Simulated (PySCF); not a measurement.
# CH₃F: electronic structure in real space

For CH₃F, the scripts below see where an electron leaves and enters, compute its lowest excited states and analyse its density (charges, bond critical points, surface potential).

Program: PySCF 2.14.0. Level of theory: levels as typed in each script, gas phase, geometry from GFN2-xTB. These are calculated values, not measurements.

**1. The starting structure**

SMILES `CF`, 5 atoms, charge 0, spin multiplicity 1.

Bond lengths: C1–F2 1.364 Å, C1–H3 1.091 Å, C1–H4 1.091 Å, C1–H5 1.091 Å. Angles: F2–C1–H3 108.1°, F2–C1–H4 108.1°, F2–C1–H5 108.1°, H3–C1–H4 110.8°, H3–C1–H5 110.8°, H4–C1–H5 110.8°.

Coordinates:

```
atom     x (Å)     y (Å)     z (Å)
  C1  -0.62571   0.00000   0.00000
  F2   0.73846   0.00000   0.00000
  H3  -0.96396  -0.83422  -0.61575
  H4  -0.96397  -0.11614   1.03033
  H5  -0.96396   0.95037  -0.41459
```

**2. Removing and adding an electron (PBE/def2-svp)**

input.py

```python
import numpy as np
from pyscf import gto, scf, dft
from pyscf.scf import atom_ks, atom_hf
from scipy.linalg import block_diag

def solve(mol, dm0=None, hcore=None):
    mf = (dft.UKS if mol.spin else dft.RKS)(mol, xc='pbe')
    mf.grids.level = 3
    mf = mf.density_fit(auxbasis='def2-universal-jkfit')
    mf.conv_tol, mf.max_cycle = 1e-8, 80
    if hcore is not None:
        mf.get_hcore = lambda *args: hcore
    mf.kernel(dm0)
    if not mf.converged:
        mf = mf.newton().run(mf.mo_coeff, mf.mo_occ, max_cycle=30)
    assert mf.converged, 'SCF not converged'
    return mf

mol = gto.M(atom='''
C     -0.62571     0.00000     0.00000
F      0.73846     0.00000     0.00000
H     -0.96396    -0.83422    -0.61575
H     -0.96397    -0.11614     1.03033
H     -0.96396     0.95037    -0.41459
''', basis='def2-svp', charge=0, spin=0, verbose=4)
mf = solve(mol)
out = dict(e0=mf.e_tot, dm0=mf.make_rdm1(), c=mf.mo_coeff, occ=mf.mo_occ, eps=mf.mo_energy)
for name, dq, spin in [('cation', 1, 1), ('anion', -1, 1)]:
    ion = mol.copy().set(charge=mol.charge + dq, spin=spin).build()
    mi = solve(ion)
    if spin and dq > 0 and mol.nao < 130:
        c, _, stable, _ = mi.stability(return_status=True)
        if not stable:
            mi = solve(ion, mi.make_rdm1(c, mi.mo_occ))
    print(name, 'vertical energy change / eV', (mi.e_tot - mf.e_tot) * 27.211386)
    out.update({'e_' + name: mi.e_tot, 'dm_' + name: mi.make_rdm1(), 's2_' + name: mi.spin_square()[0], 'eps_' + name: mi.mo_energy, 'occ_' + name: mi.mo_occ})
# spherically averaged free atoms, for the promolecule
atm = atom_ks.get_atm_nrks(mol, xc='pbe')
pro = block_diag(*[(atm[a[0]][2] * atm[a[0]][3]) @ atm[a[0]][2].T for a in mol._atom])
np.savez('result.npz', pro=pro, **out)
```

Run with:

```
$ OMP_NUM_THREADS=1 python input.py
```

**3. Excited states (CAM-B3LYP/def2-svpd)**

input.py

```python
import numpy as np
from pyscf import gto, scf, dft, tdscf
from pyscf.scf import atom_ks, atom_hf
from scipy.linalg import block_diag

def solve(mol, dm0=None, hcore=None):
    mf = (dft.UKS if mol.spin else dft.RKS)(mol, xc='camb3lyp')
    mf.grids.level = 3
    mf = mf.density_fit(auxbasis='def2-universal-jkfit')
    mf.conv_tol, mf.max_cycle = 1e-8, 80
    if hcore is not None:
        mf.get_hcore = lambda *args: hcore
    mf.kernel(dm0)
    if not mf.converged:
        mf = mf.newton().run(mf.mo_coeff, mf.mo_occ, max_cycle=30)
    assert mf.converged, 'SCF not converged'
    return mf

mol = gto.M(atom='''
C     -0.62571     0.00000     0.00000
F      0.73846     0.00000     0.00000
H     -0.96396    -0.83422    -0.61575
H     -0.96397    -0.11614     1.03033
H     -0.96396     0.95037    -0.41459
''', basis='def2-svpd', charge=0, spin=0, verbose=4)
mf = solve(mol)
td = mf.TDDFT()
td.nstates, td.singlet, td.conv_tol = 5, True, 1e-5
td.kernel()
td.analyze()
x, y = np.array([p[0] for p in td.xy]), np.array([p[1] + 0 * p[0] for p in td.xy])
f, mu = td.oscillator_strength(), td.transition_dipole()
nto = [td.get_nto(state=i + 1, verbose=4) for i in range(len(td.e))]
# spherically averaged free atoms, for the promolecule
atm = atom_ks.get_atm_nrks(mol, xc='camb3lyp')
pro = block_diag(*[(atm[a[0]][2] * atm[a[0]][3]) @ atm[a[0]][2].T for a in mol._atom])
np.savez('result.npz', e=td.e, f=f, ok=td.converged, w=[n[0] for n in nto], nto=[n[1] for n in nto], x=x, y=y, c=mf.mo_coeff, occ=mf.mo_occ, eps=mf.mo_energy, pro=pro, mu=mu)
```

**5. Density, bond paths and surface potential (PBE0/aug-cc-pvdz)**

input.py

```python
import numpy as np
from pyscf import gto, scf, dft
from pyscf.scf import atom_ks, atom_hf
from scipy.linalg import block_diag

def solve(mol, dm0=None, hcore=None):
    mf = (dft.UKS if mol.spin else dft.RKS)(mol, xc='pbe0')
    mf.grids.level = 3
    mf = mf.density_fit(auxbasis='def2-universal-jkfit')
    mf.conv_tol, mf.max_cycle = 1e-8, 80
    if hcore is not None:
        mf.get_hcore = lambda *args: hcore
    mf.kernel(dm0)
    if not mf.converged:
        mf = mf.newton().run(mf.mo_coeff, mf.mo_occ, max_cycle=30)
    assert mf.converged, 'SCF not converged'
    return mf

mol = gto.M(atom='''
C     -0.62571     0.00000     0.00000
F      0.73846     0.00000     0.00000
H     -0.96396    -0.83422    -0.61575
H     -0.96397    -0.11614     1.03033
H     -0.96396     0.95037    -0.41459
''', basis='aug-cc-pvdz', charge=0, spin=0, verbose=4)
mf = solve(mol)
mf.analyze()
# spherically averaged free atoms, for the promolecule
atm = atom_ks.get_atm_nrks(mol, xc='pbe0')
pro = block_diag(*[(atm[a[0]][2] * atm[a[0]][3]) @ atm[a[0]][2].T for a in mol._atom])
np.savez('result.npz', e=mf.e_tot, c=mf.mo_coeff, occ=mf.mo_occ, eps=mf.mo_energy, pro=pro, dip=mf.dip_moment(verbose=0), s2=mf.spin_square()[0])
```

(Steps that only read results are left out.)

**Question.** What will these runs give? Wanted: lowest singlet excitation; dipole moment; HOMO, LUMO.

As calculated:

| quantity | value |
| --- | --- |
| lowest singlet excitation (CAM-B3LYP/def2-svpd) | 9.30 eV |
| dipole moment (PBE0/aug-cc-pvdz) | 1.73 D |
| HOMO, LUMO (PBE0/aug-cc-pvdz) | -9.82, 0.06 eV |

What this shows: At PBE0/aug-cc-pvdz: The highest Hirshfeld charge is on H3, H4 and H5 (+0.05 e), the lowest on F2 (−0.13 e). A measured dipole moment of CH3F is 1.847 D (NIST CCCBDB Release 22 (SRD 101), experimental dipoles); the calculated 1.73 D misses it by -0.12 D. The geometry is from GFN2-xTB, and vibration is left out. The geometry was not optimised at these levels.

**Sources of the measured values.**

The species is fluoromethane, a symmetric top of C₃ᵥ symmetry, and most of the values are compiled ones from reference works. The compiled geometry has a C–F bond of 1.383 Å, a C–H bond of 1.100 Å and an H–C–H angle of 110.6° [6]; a rounded C–F length of 139 pm is also tabulated [10]. Hard X-ray diffraction on the fluid near and above its critical point gave a C–F distance of 1.416 ± 0.008 Å, independent of density [9]. This distance, called an equilibrium one in the source, comes from a Debye-equation fit with a separate displacement parameter [9]. It exceeds the compiled 1.383 Å by 0.033 Å, about four times its stated uncertainty, and is unusually long for this molecule, so it is a poor reference for the free-molecule geometry. The rotational constant B, perpendicular to the symmetry axis, is 25536.12 MHz [8]. An older microwave value of 0.851204 cm⁻¹ [7] is about 0.07% lower on conversion; the former is preferred because it matches the well-established ground-state constant.

The C–F stretch ν₃ of the isolated monomer lies at 1048.6 cm⁻¹ in the infrared [13]. An older compiled value puts the CH₃ deformation ν₂ at 1468 cm⁻¹ [14], but this figure is closer to the degenerate deformation ν₅, which lies slightly above ν₂, so the assignment is doubtful. The electric dipole moment is given as 6.19 × 10⁻³⁰ C m [1], 1.85 D [2] and 1.858 D [3], which agree to within 0.01 D. The mean static polarisability, from the dielectric constant, is 3.30 × 10⁻⁴⁰ C² m² J⁻¹ [1].

Photoelectron spectroscopy gives an adiabatic ionisation energy of 12.54 eV and a vertical one of 13.05 eV for the 2e orbital [4]; another compilation has 12.47 eV for the first ionisation energy [5]. The vertical value is the one to set beside a calculation at the fixed geometry of the neutral molecule. Core-level binding energies from X-ray photoelectron spectroscopy are 293.6 ± 0.2 eV for C 1s and 692.4 ± 0.2 eV for F 1s [11]. The proton affinity is 598.9 kJ/mol [12], and the C–F bond strength, for dissociation into CH₃ and F, is 460 kJ/mol [10]. Relative to a static calculation, anharmonicity lowers the C–F stretch by roughly 20–30 cm⁻¹, zero-point energy lowers the bond strength by roughly 25 kJ/mol, and the dielectric polarisability includes a positive vibrational part beyond the electronic one.

The compiled ¹H NMR shifts of the methyl protons are 4.26 ppm [18], 4.3 ppm [17] and 4.5 ppm [16], and the geminal ²J(H–H) coupling is −9.6 Hz [15]; these are suited only to coarse comparison.

Sources

[1] a printed reference work, on molecular polarisabilities and hyperpolarisabilities of small molecules
[2] a printed reference work, on gas-phase electric dipole moments of small molecules
[3] a printed reference work, on permittivity and dipole moments of gases
[4] a printed reference work, on ionization energies of small gas-phase molecules
[5] a printed reference work, on gas-phase proton affinities and ionisation energies
[6] a printed reference work, on calculated and experimental geometries of small molecules
[7] a printed reference work, on microwave rotational spectroscopy of symmetric top molecules
[8] a printed reference work, on rotational energy levels of symmetric rotor molecules
[9] "The structure of fluid trifluoromethane and methylfluoride" (2000, arXiv:cond-mat/0006157)
[10] a printed reference work, on naming, properties and preparation of alkyl halides
[11] a printed reference work, on core-level binding energies of small gas molecules
[12] a printed reference work, on gas-phase proton affinities of small molecules
[13] a printed reference work, on infrared predissociation spectroscopy of size-selected molecular clusters
[14] a printed reference work, on photoelectron spectra of fluoromethanes and halogenated ethane
[15] a printed reference work, on geminal proton coupling constants in NMR spectroscopy
[16] a printed reference work, on proton NMR chemical shifts of organic groups
[17] a printed reference work, on proton NMR shifts, units and azeotrope tables
[18] a printed reference work, on proton NMR chemical shifts and substituent effects

NIST CCCBDB Release 22 (SRD 101), experimental dipoles reports, for the gas of CH3F: dipole moment 1.847 D.

Timing: 3 timed runs behind this (inputs of 5 atoms) took 2.9 to 33 s of wall time each, on one thread of Intel Xeon Platinum 8559C (Emerald Rapids). The hosts were shared with other jobs.
